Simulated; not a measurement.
# Y: stress in a strained cell

Aim: deform Y (zz strain of +2 %) and compute stress, forces and field gradients with LAPW, PAW and all-electron datasets made for the crystal.

Program: an electronic-structure code. Level of theory: DFT LDA, scalar-relativistic. These are calculated values, not measurements.

## 1. The structure to begin with

It takes space group P6_3/mmc (No. 194, hexagonal). Conventional cell: a = 3.651 Å, b = 3.651 Å, c = 5.747 Å, α = 90.00°, β = 90.00°, γ = 120.00°. Y (site symmetry -6m2) has 12 Y at 3.56 to 3.65 Å as nearest neighbours.

As a file:

```cif
data_structure
_symmetry_space_group_name_H-M 'P 1'
_symmetry_Int_Tables_number 1
_cell_length_a 3.6515
_cell_length_b 3.6515
_cell_length_c 5.7474
_cell_angle_alpha 90.000
_cell_angle_beta 90.000
_cell_angle_gamma 120.000
_cell_volume 66.37
loop_
_atom_site_label
_atom_site_type_symbol
_atom_site_fract_x
_atom_site_fract_y
_atom_site_fract_z
_atom_site_occupancy
Y1 Y 0.33333 0.66667 0.25000 1
Y2 Y 0.66667 0.33333 0.75000 1
```

Atoms are numbered in the order of the input: Y1, Y2.

## 2. After the deformation

Space group P6_3/mmc before, P6_3/mmc after.

## 3. Full-potential LAPW

input.yaml reads:

```yaml
crystal:
  lattice:
    - [3.6514992371, 0.0, 0.0]
    - [-1.8257496185, 3.1622911012, 0.0]
    - [0.0, 0.0, 5.862348]
  atoms:
    - { symbol: "Y", position: [0.3333333333, 0.6666666667, 0.25] }
    - { symbol: "Y", position: [0.6666666667, 0.3333333333, 0.75] }
kpoints:
  mp_grid: { grid: [12, 12, 7] }
  band_path:
    path:
      - [0.0, 0.0, 0.0]
      - [0.5, 0.0, 0.0]
      - [0.3333333333, 0.3333333333, 0.0]
      - [0.0, 0.0, 0.0]
      - [0.0, 0.0, 0.5]
      - [0.5, 0.0, 0.5]
      - [0.3333333333, 0.3333333333, 0.5]
      - [0.0, 0.0, 0.5]
      - [0.5, 0.0, 0.5]
    npoints: 5
scf:
  occupations: { method: fermi_dirac, width: 0.08 }
hamiltonian:
  xc: lda
  pseudopotentials: { kind: all_electron, lapw: { basis_error: 0.00025 } }
output:
  forces: true
  stress: true
  eigenvalues: true
```

Launch:

```bash
$ dft run input.yaml --threads 1 --pin off --max-ram 3072MiB --backend cpu --events-out ev --progress --plain --runs-dir out
```

## 4. PAW with frozen cores

input.yaml reads:

```yaml
crystal:
  lattice:
    - [3.6514992371, 0.0, 0.0]
    - [-1.8257496185, 3.1622911012, 0.0]
    - [0.0, 0.0, 5.862348]
  atoms:
    - { symbol: "Y", position: [0.3333333333, 0.6666666667, 0.25] }
    - { symbol: "Y", position: [0.6666666667, 0.3333333333, 0.75] }
kpoints:
  mp_grid: { grid: [12, 12, 7] }
scf:
  occupations: { method: fermi_dirac, width: 0.08 }
hamiltonian:
  xc: lda
  pseudopotentials: { kind: paw }
output:
  forces: true
  stress: true
  eigenvalues: true
  efg: { contact_densities: true }
```

## 5. Datasets made for this crystal

input.yaml: that of step 4 with these lines changed.

```diff
@@ -14,3 +14,3 @@
   xc: lda
-  pseudopotentials: { kind: paw }
+  pseudopotentials: { kind: all_electron, datasets: crystal }
 output:
```

(Steps that only read results are left out.)

**Question.** What will these runs give? Wanted: pressure; largest shear or deviatoric stress.

The runs gave:

| quantity | value |
| --- | --- |
| pressure | LAPW -4.54, PAW -4.54, crystal datasets -4.54 GPa |
| largest shear or deviatoric stress (LAPW) | 1.02 GPa |

What this shows: The largest part of the stress beyond the pressure is 1.02 GPa in size, in the zz component; the atoms are carried along and not relaxed. No run of the undeformed cell stands beside it, so the pressure holds what the given cell had before the change. PAW: stress within 0.01 GPa of LAPW. Crystal datasets: stress within 0.01 GPa of LAPW.

**Sources of the measured values.**

The stable form of yttrium under ordinary conditions is the hcp α phase. Its hexagonal cell is given in a reference work as a = 3.65 Å and c = 5.73 Å [3]. A measurement on yttrium foil by EXAFS at the Y K-edge gives a first-shell Y–Y distance of 3.61 ± 0.01 Å, fitted as one shell of 12 neighbours [7]. In the hcp cell these are six neighbours at the distance a and six slightly closer ones, so the fitted distance is an average over the two sets and agrees with the cell.

The energy needed to separate the crystal into atoms comes from reference works. One gives 100.49 kcal/mol at 0 K and 100.7 kcal/mol at 298.15 K [2]; the difference of about 0.2 kcal/mol reflects the larger heat content of the gas. The formation enthalpy of the atomic gas is also given as 421.3 kJ/mol [1], which matches the room-temperature value. Cohesive energies are listed as 4.37 eV/atom at 0 K, relative to neutral ground-state atoms [5], and as 100.8 kcal/mol [6]; these are the same value in different units. A static calculation leaves out the zero-point motion of the crystal, and its cohesive energy should therefore be compared with the 0 K value raised by roughly 0.02 eV/atom.

The standard entropy at 298 K is 44.4 J/(mol K) [4]. The transition from the α phase to the bcc β phase, which takes place on heating shortly below the melting point, has a compiled enthalpy of 4.99 kJ/mol [4], also given as 5.0 kJ/mol [11].

The compiled densities are 4.47 g/cm³ [10], 4.457 g/cm³ [8] and 4.478 g/cm³ [9]. The first is the usual value and agrees with the cell above; the other two are slightly off, one low and one high.

Sources

[1] a printed reference work, on standard thermodynamic data of minerals and elements
[2] a printed reference work, on thermochemical properties of yttrium and zinc compounds
[3] a printed reference work, on periodic table of element crystal structure data
[4] a printed reference work, on thermodynamic properties of rare-earth metals
[5] a printed reference work, on covalent crystals and cohesive energies of elements
[6] a printed reference work, on crystal bonding, cohesive energies and elasticity of elements
[7] "Local Environment of Sc and Y Dopant Ions in Aluminum Nitride Thin Films" (2024, doi:10.1021/acsaelm.3c01390)
[8] a printed reference work, on nodularising agents and rare earths for cast iron
[9] a printed reference work, on physical and magnetic constants of rare-earth metals
[10] a printed reference work, on physical constants of elements and simple compounds
[11] a printed reference work, on enthalpies of polymorphic transitions in elements and compounds

Time and hardware: 3 timed runs behind this (inputs of 2 atoms) took 3.5 to 17 s of wall time each, on one thread of Arm Neoverse V2. The hosts were shared, and the program was a development build.
